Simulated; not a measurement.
# SiMo3: a test of stability by relaxation, part 3 of 3

The task, for SiMo3: break the symmetry and see whether a relaxation comes back.

DFT PBEsol, scalar-relativistic, plane waves, PAW. Earlier steps stand in the parts before.

## (7) The disturbed cell, one point

Input file input.yaml:

```yaml
crystal:
  lattice:
    - [4.8615851673, 0.0, 0.0]
    - [0.0, 4.8615851673, 0.0]
    - [0.0, 0.0, 4.8615851673]
  atoms:
    - { symbol: Si, position: [-0.0718016908, 0.0330556723, 0.1325224199] }
    - { symbol: Si, position: [0.5100336089, 0.4190157575, 0.4700924581] }
    - { symbol: Mo, position: [0.3187533796, 0.1352767944, 0.4675311952] }
    - { symbol: Mo, position: [0.5462344101, 0.733094613, -0.153234654] }
    - { symbol: Mo, position: [0.6614536173, -0.1056151407, 0.3996523349] }
    - { symbol: Mo, position: [0.4574654123, 0.1899795371, 0.106884165] }
    - { symbol: Mo, position: [0.0591482477, 0.6087957457, 0.6822107658] }
    - { symbol: Mo, position: [0.0187130149, 0.4863970206, 0.3943413151] }
basis:
  ecutwfc: 420
kpoints:
  mp_grid: { grid: [8, 8, 8] }
hamiltonian:
  xc: pbesol
scf:
  occupations: { method: gaussian, width: 0.15 }
output:
  forces: true
  stress: true
  eigenvalues: true
```

Started as:

```console
$ dft run input.yaml --threads 2 --pin off --max-ram 5120MiB --backend cpu --events-out ev --progress --plain --runs-dir out
```

What it wrote, shortened:

```text
Warning: RAYON_NUM_THREADS=2 ignored (pool sized by the plan → 2); use --threads N
[...]
Pseudopotentials: kind: paw
Pseudopotential: Si, paw, valence charge 4, recommended cutoff 420 eV (normal), Si.paw
Pseudopotential: Mo, paw, valence charge 14, recommended cutoff 420 eV (normal), Mo.paw
Functional definition: PBEsol
[...]
Crystal: 8 atoms, lattice volume = 114.904 Å³
[...]
  atom   5  Mo     2.26211858    -8.70440550     7.98536670
  atom   6  Mo     0.72149255     4.80706445   -24.15098569
  atom   7  Mo     9.22004778    27.83835304    68.72006617
  atom   8  Mo   -13.85712334   -24.12336322   -69.70693867
[...]
--- Stress (GPa, compression-positive) ---
      107.598586      17.154299      -0.173656
       17.154299     134.259147      48.560808
       -0.173656      48.560812     217.129646
  P = ⅓ Tr σ = 152.9958 GPa (1529.958 kbar)
--- Band table (eV; the first three rows and the last of 260) ---
[...]
```

It took 80 s on 2 threads of Arm Neoverse V2, shared host; peak memory 1.2 GiB.

## (8) Relaxing from there

input.yaml: that of step 7 with these lines changed.

```diff
@@ -26 +26,10 @@
   eigenvalues: true
+  write_density: true
+  write_potential: true
+  elf: true
+  volumetric_format: npy
+relax:
+  adjacent_minimum: "off"
+  f_tol: 0.01
+  max_steps: 80
+  cell: { stress_tol: 0.1 }
```

Started as:

```console
$ dft run input.yaml --threads 2 --pin off --max-ram 5120MiB --backend cpu --events-out ev --progress --plain --runs-dir out
```

What it wrote:

```text
Warning: RAYON_NUM_THREADS=2 ignored (pool sized by the plan → 2); use --threads N
Engine: dft, aarch64-unknown-linux-gnu
Pseudopotentials: kind: paw
Pseudopotential: Si, paw, valence charge 4, recommended cutoff 420 eV (normal), Si.paw
Pseudopotential: Mo, paw, valence charge 14, recommended cutoff 420 eV (normal), Mo.paw
Functional definition: PBEsol
  exchange = pbesol_x
  correlation = pbesol_c
Crystal: 8 atoms, lattice volume = 114.904 Å³
Basis set: ecut = 420 eV, 2205 PW (Γ), exchange–correlation on 72×72×72 points (8 copies of the dense FFT grid, shifted against one another)
Bands: 56, of which v1, the nominal top of the filled ones, is band 46 counted from 1 (45 counted from 0)
Symmetry: 1 space group operations
Space group: P1 (ITA 1), of the structure as read, at distance tolerance 4.9e-5 Å
k-points: 260 of 512 (time reversal used)
Non-local potential: Si, projectors of the file, l = 0: 2, l = 1: 2, l = 2: 2
Non-local potential: Mo, projectors of the file, l = 0: 3, l = 1: 2, l = 2: 2, l = 3: 1
PAW form: soft (Blöchl's): semilocal exchange-correlation on the pseudo side does not see the compensation charge
PAW frozen core: Si, regenerated for the run's functional, and the local potential with it (the file was generated under x = pbe(κ = 0.804, μ = 0.2195149727645171), c = pbe(β = 0.06672455060314922))
PAW frozen core: Mo, regenerated for the run's functional, and the local potential with it (the file was generated under x = pbe(κ = 0.804, μ = 0.2195149727645171), c = pbe(β = 0.06672455060314922))
PAW one-centre angular grid: Si, 110 points (default); XC on 64 Gauss nodes
PAW one-centre angular grid: Mo, 590 points (default); XC on 64 Gauss nodes
Initial density: superposition of atomic densities (neutral atoms: chi_scale 0, normalization atom), corrected by the library's trained network
Initial wavefunctions: pseudopotential atomic-orbital guess
Functional: x = pbesol(κ = 0.804, μ = 0.12345679012345678), c = pbesol(β = 0.046)
SCF iter   1: F=—  HF=-30589.651494 eV  |F-HF|=—  |Δ(HF+E_count)|=         —  Δρ=5.39e-2  dr2=5.51e0  ethr=1.77e-3  ⟨swp⟩=6.3  Hψ=66518  notcnv=0
preconditioner: auto → Kerker (q_TF=auto, 2.629 Å⁻¹)  [metal: Δε(μ)=0.001 eV  Ē_g=6.322 eV  σ=0.150 eV  W_gap=0.00  n_scr=32 (ndim 8)  ℏωp=23.0 eV  f_vac=0.000  D(μ)=5.24/eV (n_scr^D=32)]
SCF iter   2: F=—  HF=-30588.809522 eV  |F-HF|=—  |Δ(HF+E_count)|=   8.42e-1  Δρ=2.94e-2  dr2=1.68e0  ethr=1.77e-3  ⟨swp⟩=2.0  Hψ=24805  notcnv=0  defer=675
SCF iter   3: F=—  HF=-30588.407205 eV  |F-HF|=—  |Δ(HF+E_count)|=   4.02e-1  Δρ=4.47e-3  dr2=2.41e-2  ethr=1.77e-3  ⟨swp⟩=2.0  Hψ=25690  notcnv=0  defer=675
SCF iter   4: F=—  HF=-30588.403636 eV  |F-HF|=—  |Δ(HF+E_count)|=   3.57e-3  Δρ=9.45e-4  dr2=1.59e-3  ethr=2.62e-5  ⟨swp⟩=2.1  Hψ=24870  notcnv=0  defer=642
SCF iter   5: F=—  HF=-30588.403369 eV  |F-HF|=—  |Δ(HF+E_count)|=   2.67e-4  Δρ=2.96e-4  dr2=1.61e-4  ethr=1.73e-6  ⟨swp⟩=2.0  Hψ=19844  notcnv=0  defer=642
SCF iter   6: F=—  HF=-30588.403342 eV  |F-HF|=—  |Δ(HF+E_count)|=   2.64e-5  Δρ=8.16e-5  dr2=1.42e-5  ethr=1.75e-7  ⟨swp⟩=2.0  Hψ=18645  notcnv=0  defer=642
SCF iter   7: F=—  HF=-30588.403354 eV  |F-HF|=—  |Δ(HF+E_count)|=   1.17e-5  Δρ=1.96e-5  dr2=7.33e-7  ethr=1.54e-8  ⟨swp⟩=2.0  Hψ=19443  notcnv=0  defer=642
SCF iter   8: F=-30588.403354 eV  HF=-30588.403354 eV  |F-HF|=1.70e-8  |Δ(HF+E_count)|=   1.09e-7  Δρ=4.36e-6  dr2=3.41e-8  ethr=1.09e-10  ⟨swp⟩=17.5  Hψ=113794  notcnv=0
SCF 1 converged in 8 iterations: F = -30588.403354 eV  dr2 = 3.41e-8
relax step   1: F+E_penalty+E_count = -30588.40335375 eV  Δ(F+E_penalty+E_count) = +0.000e0 eV  max|allowed force component| = 6.971e1 eV/Å  Δτ_max = 0.0000 Å  P = +152.996 GPa  Ω = 114.904 Å³  (8 SCF iters, dr2 threshold 1.00e-7 eV, accepted)
Crystal: 8 atoms, lattice volume = 121.288 Å³
Basis set: ecut = 420 eV, 2381 PW (Γ), exchange–correlation on 72×72×72 points (8 copies of the dense FFT grid, shifted against one another)
Initial density: handed on by an earlier stage of this run
Initial wavefunctions: those handed on with the density
SCF iter   1: F=—  HF=-30614.822474 eV  |F-HF|=—  |Δ(HF+E_count)|=         —  Δρ=5.46e-2  dr2=8.39e0  ethr=3.10e-3  ⟨swp⟩=7.8  Hψ=64373  notcnv=0
preconditioner: auto → Kerker (q_TF=auto, 2.605 Å⁻¹)  [metal: Δε(μ)=0.002 eV  Ē_g=5.290 eV  σ=0.150 eV  W_gap=0.01  n_scr=32 (ndim 8)  ℏωp=22.4 eV  f_vac=0.000  D(μ)=5.61/eV (n_scr^D=56)]
SCF iter   2: F=—  HF=-30614.006242 eV  |F-HF|=—  |Δ(HF+E_count)|=   8.16e-1  Δρ=2.77e-2  dr2=2.32e0  ethr=3.10e-3  ⟨swp⟩=3.0  Hψ=28834  notcnv=0  defer=615
SCF iter   3: F=—  HF=-30613.643990 eV  |F-HF|=—  |Δ(HF+E_count)|=   3.62e-1  Δρ=3.58e-3  dr2=2.71e-2  ethr=2.53e-3  ⟨swp⟩=2.0  Hψ=21911  notcnv=0  defer=615
SCF iter   4: F=—  HF=-30613.639492 eV  |F-HF|=—  |Δ(HF+E_count)|=   4.50e-3  Δρ=8.67e-4  dr2=1.32e-3  ethr=2.94e-5  ⟨swp⟩=2.0  Hψ=23965  notcnv=0  defer=613
SCF iter   5: F=—  HF=-30613.639225 eV  |F-HF|=—  |Δ(HF+E_count)|=   2.67e-4  Δρ=2.54e-4  dr2=1.55e-4  ethr=1.43e-6  ⟨swp⟩=2.1  Hψ=20086  notcnv=0  defer=613
SCF iter   6: F=—  HF=-30613.639184 eV  |F-HF|=—  |Δ(HF+E_count)|=   4.10e-5  Δρ=7.59e-5  dr2=1.22e-5  ethr=1.69e-7  ⟨swp⟩=2.0  Hψ=20045  notcnv=0  defer=613
SCF iter   7: F=—  HF=-30613.639182 eV  |F-HF|=—  |Δ(HF+E_count)|=   2.08e-6  Δρ=2.19e-5  dr2=1.18e-6  ethr=1.33e-8  ⟨swp⟩=2.0  Hψ=19524  notcnv=0  defer=613
SCF iter   8: F=-30613.639181 eV  HF=-30613.639181 eV  |F-HF|=5.71e-8  |Δ(HF+E_count)|=   1.66e-7  Δρ=6.28e-6  dr2=1.04e-7  ethr=8.70e-10  ⟨swp⟩=16.9  Hψ=108058  notcnv=0
SCF 2 converged in 8 iterations: F = -30613.639181 eV  dr2 = 1.04e-7
relax step   2: F+E_penalty+E_count = -30613.63918131 eV  Δ(F+E_penalty+E_count) = -2.524e1 eV  max|allowed force component| = 1.270e1 eV/Å  Δτ_max = 0.1981 Å  P = +56.513 GPa  Ω = 121.288 Å³  energy of the carried Pulay correction = -3.646e-3 eV  (8 SCF iters, dr2 threshold 8.00e-7 eV, accepted)
Crystal: 8 atoms, lattice volume = 123.371 Å³
Basis set: ecut = 420 eV, 2425 PW (Γ), exchange–correlation on 72×72×72 points (8 copies of the dense FFT grid, shifted against one another)
iter 1 solved again at ethr=2.56e-3 eV; its pass at ethr=3.10e-3 eV (dr2=2.35e0 eV) is discarded
SCF iter   1: F=—  HF=-30620.910591 eV  |F-HF|=—  |Δ(HF+E_count)|=         —  Δρ=3.23e-2  dr2=2.35e0  ethr=2.56e-3  ⟨swp⟩=1.0  Hψ=79653  notcnv=0
preconditioner: auto → Kerker (q_TF=auto, 2.598 Å⁻¹)  [metal: Δε(μ)=0.002 eV  Ē_g=5.057 eV  σ=0.150 eV  W_gap=0.01  n_scr=32 (ndim 8)  ℏωp=22.2 eV  f_vac=0.000  D(μ)=5.73/eV (n_scr^D=56)]
SCF iter   2: F=—  HF=-30620.669572 eV  |F-HF|=—  |Δ(HF+E_count)|=   2.41e-1  Δρ=1.76e-2  dr2=7.06e-1  ethr=2.56e-3  ⟨swp⟩=1.0  Hψ=14560  notcnv=0
SCF iter   3: F=—  HF=-30620.555397 eV  |F-HF|=—  |Δ(HF+E_count)|=   1.14e-1  Δρ=2.23e-3  dr2=9.21e-3  ethr=7.68e-4  ⟨swp⟩=2.3  Hψ=20818  notcnv=0
SCF iter   4: F=—  HF=-30620.553739 eV  |F-HF|=—  |Δ(HF+E_count)|=   1.66e-3  Δρ=4.41e-4  dr2=3.54e-4  ethr=1.00e-5  ⟨swp⟩=2.0  Hψ=20342  notcnv=0
SCF iter   5: F=—  HF=-30620.553665 eV  |F-HF|=—  |Δ(HF+E_count)|=   7.47e-5  Δρ=9.61e-5  dr2=1.89e-5  ethr=3.85e-7  ⟨swp⟩=2.0  Hψ=20282  notcnv=0
SCF iter   6: F=—  HF=-30620.553661 eV  |F-HF|=—  |Δ(HF+E_count)|=   3.94e-6  Δρ=2.86e-5  dr2=1.97e-6  ethr=2.05e-8  ⟨swp⟩=2.0  Hψ=20125  notcnv=0
SCF iter   7: F=-30620.553660 eV  HF=-30620.553660 eV  |F-HF|=6.83e-8  |Δ(HF+E_count)|=   4.08e-7  Δρ=7.47e-6  dr2=1.28e-7  ethr=8.70e-10  ⟨swp⟩=11.5  Hψ=103590  notcnv=0
SCF 3 converged in 7 iterations: F = -30620.553660 eV  dr2 = 1.28e-7
relax step   3: F+E_penalty+E_count = -30620.55366035 eV  Δ(F+E_penalty+E_count) = -6.914e0 eV  max|allowed force component| = 7.803e0 eV/Å  Δτ_max = 0.1982 Å  P = +28.272 GPa  Ω = 123.371 Å³  energy of the carried Pulay correction = -4.793e-3 eV  (7 SCF iters, dr2 threshold 8.00e-7 eV, accepted)
[... 12 lines left out ...]
relax step   4: F+E_penalty+E_count = -30625.08582265 eV  Δ(F+E_penalty+E_count) = -4.532e0 eV  max|allowed force component| = 3.948e0 eV/Å  Δτ_max = 0.1950 Å  P = +7.006 GPa  Ω = 124.182 Å³  energy of the carried Pulay correction = -5.235e-3 eV  (7 SCF iters, dr2 threshold 8.00e-7 eV, accepted)
[... 11 lines left out ...]
relax step   5: F+E_penalty+E_count = -30627.44858065 eV  Δ(F+E_penalty+E_count) = -2.363e0 eV  max|allowed force component| = 2.711e0 eV/Å  Δτ_max = 0.1957 Å  P = -0.943 GPa  Ω = 122.014 Å³  energy of the carried Pulay correction = -4.048e-3 eV  (6 SCF iters, dr2 threshold 8.00e-7 eV, accepted)
[... 11 lines left out ...]
relax step   6: F+E_penalty+E_count = -30629.30371067 eV  Δ(F+E_penalty+E_count) = -1.855e0 eV  max|allowed force component| = 2.636e0 eV/Å  Δτ_max = 0.2000 Å  P = -2.069 GPa  Ω = 118.312 Å³  energy of the carried Pulay correction = -1.971e-3 eV  (6 SCF iters, dr2 threshold 8.00e-7 eV, accepted)
Crystal: 8 atoms, lattice volume = 114.263 Å³
Basis set: ecut = 420 eV, 2225 PW (Γ), exchange–correlation on 72×72×72 points (8 copies of the dense FFT grid, shifted against one another)
iter 1 solved again at ethr=4.08e-4 eV; its pass at ethr=3.10e-3 eV (dr2=3.75e-1 eV) is discarded
SCF iter   1: F=—  HF=-30630.567620 eV  |F-HF|=—  |Δ(HF+E_count)|=         —  Δρ=2.12e-2  dr2=3.77e-1  ethr=4.08e-4  ⟨swp⟩=1.0  Hψ=79714  notcnv=0
preconditioner: auto → Kerker (q_TF=auto, 2.632 Å⁻¹)  [metal: Δε(μ)=0.001 eV  Ē_g=5.407 eV  σ=0.150 eV  W_gap=0.00  n_scr=32 (ndim 8)  ℏωp=23.0 eV  f_vac=0.000  D(μ)=3.97/eV (n_scr^D=26)]
SCF iter   2: F=—  HF=-30630.509997 eV  |F-HF|=—  |Δ(HF+E_count)|=   5.76e-2  Δρ=1.26e-2  dr2=1.41e-1  ethr=4.08e-4  ⟨swp⟩=1.0  Hψ=14560  notcnv=0
SCF iter   3: F=—  HF=-30630.474959 eV  |F-HF|=—  |Δ(HF+E_count)|=   3.50e-2  Δρ=1.22e-3  dr2=1.94e-3  ethr=1.54e-4  ⟨swp⟩=2.0  Hψ=20068  notcnv=0
SCF iter   4: F=—  HF=-30630.474436 eV  |F-HF|=—  |Δ(HF+E_count)|=   5.23e-4  Δρ=2.37e-4  dr2=6.29e-5  ethr=2.11e-6  ⟨swp⟩=2.0  Hψ=20333  notcnv=0
SCF iter   5: F=—  HF=-30630.474389 eV  |F-HF|=—  |Δ(HF+E_count)|=   4.77e-5  Δρ=3.55e-5  dr2=1.50e-6  ethr=6.84e-8  ⟨swp⟩=2.0  Hψ=20363  notcnv=0
SCF iter   6: F=-30630.474388 eV  HF=-30630.474388 eV  |F-HF|=2.40e-8  |Δ(HF+E_count)|=   3.56e-7  Δρ=7.58e-6  dr2=5.22e-8  ethr=8.70e-10  ⟨swp⟩=10.9  Hψ=98297  notcnv=0
SCF 7 converged in 6 iterations: F = -30630.474388 eV  dr2 = 5.22e-8
relax step   7: F+E_penalty+E_count = -30630.47438825 eV  Δ(F+E_penalty+E_count) = -1.171e0 eV  max|allowed force component| = 1.127e0 eV/Å  Δτ_max = 0.1949 Å  P = +2.645 GPa  Ω = 114.263 Å³  energy of the carried Pulay correction = +3.769e-4 eV  (6 SCF iters, dr2 threshold 8.00e-7 eV, accepted)
Crystal: 8 atoms, lattice volume = 114.972 Å³
Basis set: ecut = 420 eV, 2249 PW (Γ), exchange–correlation on 72×72×72 points (8 copies of the dense FFT grid, shifted against one another)
iter 1 solved again at ethr=1.11e-4 eV; its pass at ethr=3.10e-3 eV (dr2=1.02e-1 eV) is discarded
SCF iter   1: F=—  HF=-30630.782172 eV  |F-HF|=—  |Δ(HF+E_count)|=         —  Δρ=1.20e-2  dr2=1.03e-1  ethr=1.11e-4  ⟨swp⟩=1.1  Hψ=79321  notcnv=0
preconditioner: auto → Kerker (q_TF=auto, 2.629 Å⁻¹)  [metal: Δε(μ)=0.002 eV  Ē_g=5.374 eV  σ=0.150 eV  W_gap=0.01  n_scr=32 (ndim 8)  ℏωp=23.0 eV  f_vac=0.000  D(μ)=4.14/eV (n_scr^D=26)]
SCF iter   2: F=—  HF=-30630.767112 eV  |F-HF|=—  |Δ(HF+E_count)|=   1.51e-2  Δρ=7.05e-3  dr2=3.68e-2  ethr=1.11e-4  ⟨swp⟩=1.0  Hψ=14560  notcnv=0
SCF iter   3: F=—  HF=-30630.758738 eV  |F-HF|=—  |Δ(HF+E_count)|=   8.37e-3  Δρ=6.37e-4  dr2=4.07e-4  ethr=4.00e-5  ⟨swp⟩=2.8  Hψ=24530  notcnv=0
SCF iter   4: F=—  HF=-30630.758613 eV  |F-HF|=—  |Δ(HF+E_count)|=   1.25e-4  Δρ=1.01e-4  dr2=1.45e-5  ethr=4.42e-7  ⟨swp⟩=2.0  Hψ=20182  notcnv=0
Step cancelled. What follows is not a result of the run: it is the report of the last solve that finished, which converged after 6 SCF iterations.
Free energy (F): -30630.474388 eV
Harris-Foulkes:  -30630.474388 eV  (|F-HF|=2.40e-8)
Internal energy: -30630.429347 eV  (E = F + TS)
E sigma→0 (E₀):  -30630.451868 eV
Entropy (-TS):   -0.045041 eV (-5.630 meV/atom)
Fermi energy:    20.127116 eV
--- Per-component energies (eV) ---
  E_band       = -307.570099
  E_kinetic    = 2752.693876
  E_local      = -5440.505069  (includes V_loc(G=0)·N_el)
  E_nonlocal   = 921.487985
  E_hartree    = 1907.693779
  E_xc         = -1213.233409
  E_vxc        = -1477.128867  (∫ρ·V_xc dr)
  E_paw        = -19863.519883  (= ΣΔE_a)
  E_vpaw       = -879.505432  (= ΣTr[D̂ρ^β])
  E_aug_tail   = 0.000238  (compensation charges beyond the density's cutoff)
  E_ewald      = -9696.365781
  E_core_change = 1.318917  (= ΣΔE_core)
  E_smearing   = -0.045041  (= −TS)
  E_closure    = 0.000000  (closes the sum)
  Σ components = -30630.474388   (vs F -30630.474388, Δ=0.00e0)
--- Forces (eV/Å), atoms counted from 1 ---
  atom   1  Si    -0.08354600     0.20694199     0.18934297
  atom   2  Si     0.00726762    -0.07096600     0.10922289
  atom   3  Mo     0.48515664    -0.87764851     0.88164837
  atom   4  Mo     0.30853751     0.21696494     1.12689435
  atom   5  Mo    -0.64969179     0.56329962    -0.99694957
  atom   6  Mo     0.17307516     0.15318713    -0.98391283
  atom   7  Mo    -0.42796469    -0.10678543    -0.91302810
  atom   8  Mo     0.18722328    -0.08496491     0.58673034
  max |Σ_I F_I| component: 5.77e-5 eV/Å
--- Stress (GPa, compression-positive) ---
        3.216708       4.247195      -1.804130
        4.247196       0.327654      -1.446169
       -1.804131      -1.446169       4.106552
  P = ⅓ Tr σ = 2.5503 GPa (25.503 kbar)
--- Band table (eV; the first three rows and the last of 260) ---
  k-point 0: bands = ["-41.0551", "-40.9337", "-40.9092", "-40.5856", "-40.5610", "-40.5514", "-16.4177", "-16.3596", "-16.1415", "-15.3732", "-15.3466", "-15.3234", "-14.8632", "-14.8118", "-14.7972", "-14.7834", "-14.7586", "-14.7249", "-14.6678", "-14.6305", "-14.5788", "-13.8948", "-13.8199", "-13.7856", "9.4781", "11.1130", "14.5330", "14.6084", "14.7212", "14.9912", "15.0583", "15.2189", "15.3919", "15.4678", "15.9044", "16.9210", "17.0341", "17.1646", "17.2120", "17.8197", "17.8602", "17.9927", "18.5046", "18.5976", "21.2320", "21.4409", "21.5040", "22.0080", "22.4814", "22.5723", "22.5914", "22.6692", "22.7811", "22.8461", "22.9435", "23.0041"]
  k-point 1: bands = ["-41.0467", "-40.9293", "-40.9077", "-40.5852", "-40.5670", "-40.5613", "-16.3785", "-16.3312", "-16.1297", "-15.3656", "-15.3400", "-15.3065", "-14.8738", "-14.8479", "-14.8029", "-14.7811", "-14.7365", "-14.7042", "-14.6729", "-14.6353", "-14.5874", "-13.8962", "-13.8911", "-13.8205", "9.5849", "11.0770", "14.5792", "14.7345", "14.7647", "14.8475", "15.0643", "15.2460", "15.3983", "15.7254", "16.0479", "16.7594", "16.9464", "17.0073", "17.0942", "17.8539", "17.9914", "18.1173", "18.5667", "18.6685", "21.1120", "21.2515", "21.3387", "22.1222", "22.2005", "22.3518", "22.6034", "22.6906", "22.7385", "22.8127", "22.8645", "22.9015"]
  k-point 2: bands = ["-41.0254", "-40.9334", "-40.8846", "-40.6117", "-40.5821", "-40.5630", "-16.3627", "-16.2550", "-15.9901", "-15.3568", "-15.3281", "-15.2453", "-14.9044", "-14.8760", "-14.8437", "-14.7775", "-14.7089", "-14.6855", "-14.6642", "-14.6465", "-14.6064", "-14.1884", "-13.8953", "-13.8220", "9.8789", "10.9909", "14.2818", "14.7235", "14.9018", "15.0060", "15.2141", "15.3851", "15.4840", "16.1064", "16.4127", "16.5675", "16.7751", "16.8494", "17.2155", "17.8163", "18.1242", "18.2141", "18.6112", "18.7980", "20.4507", "20.9237", "21.1099", "21.8287", "22.0314", "22.1807", "22.2157", "22.4345", "22.5288", "22.6890", "22.8245", "23.0937"]
  k-point 259: bands = ["-40.8166", "-40.8109", "-40.7746", "-40.7607", "-40.7320", "-40.7247", "-15.4029", "-15.3930", "-15.2865", "-15.2560", "-15.2501", "-15.1563", "-15.1098", "-15.0880", "-14.8675", "-14.8410", "-14.8116", "-14.8046", "-14.7917", "-14.7609", "-14.7101", "-14.6847", "-14.6537", "-14.6361", "11.4466", "11.4711", "15.1573", "15.1788", "15.2255", "15.2634", "15.2886", "15.3309", "16.6456", "16.7833", "16.8013", "16.8127", "17.0112", "17.0432", "17.9858", "18.1112", "18.1944", "18.3942", "18.8099", "18.9440", "19.0056", "19.0498", "19.1786", "19.2850", "21.2086", "21.2768", "21.3698", "21.3894", "21.5466", "21.6606", "22.3138", "22.4173"]
End of that report.
Error: SIGTERM received: cancelled by the caller after 4 completed SCF iterations
```

Wall time 12 min (2 threads of Arm Neoverse V2, shared host).

Time ran out before the run ended; nothing from it is used below.

## (9) Outcome

The summary covers parts 1 to 3. Changes of volume or cell count from the first structure of part 1.

| quantity | value |
| --- | --- |
| cost of the disturbance (test of stability by relaxation, step 3) | 75.5 meV/atom |
| end of the relaxation, from the reference (test of stability by relaxation, step 3) | +0.0 meV/atom |
| final space group (test of stability by relaxation, step 3) | Pm-3n (tolerance 0.05 Å; reference Pm-3n) |
| volume change (test of stability by relaxation, step 3) | +0.00 % |

**Reading.** Test of stability by relaxation, step 3: it comes back to the reference (within 1.5 meV/atom), so the structure resists this disturbance. Test of stability by relaxation, step 6: one relaxation did not finish, so whether it returns stays open. Where forces pass 15 eV/Å atoms stand far too close, the PAW spheres overlap strongly and those numbers are rough. A measured lattice constant a of SiMo3 is 4.89 Å (a printed reference work, data compilation, original work of 1950); the calculated 4.862 Å misses it by -0.6 %. That is the cell relaxed with PBEsol. The calculation is for a static lattice.
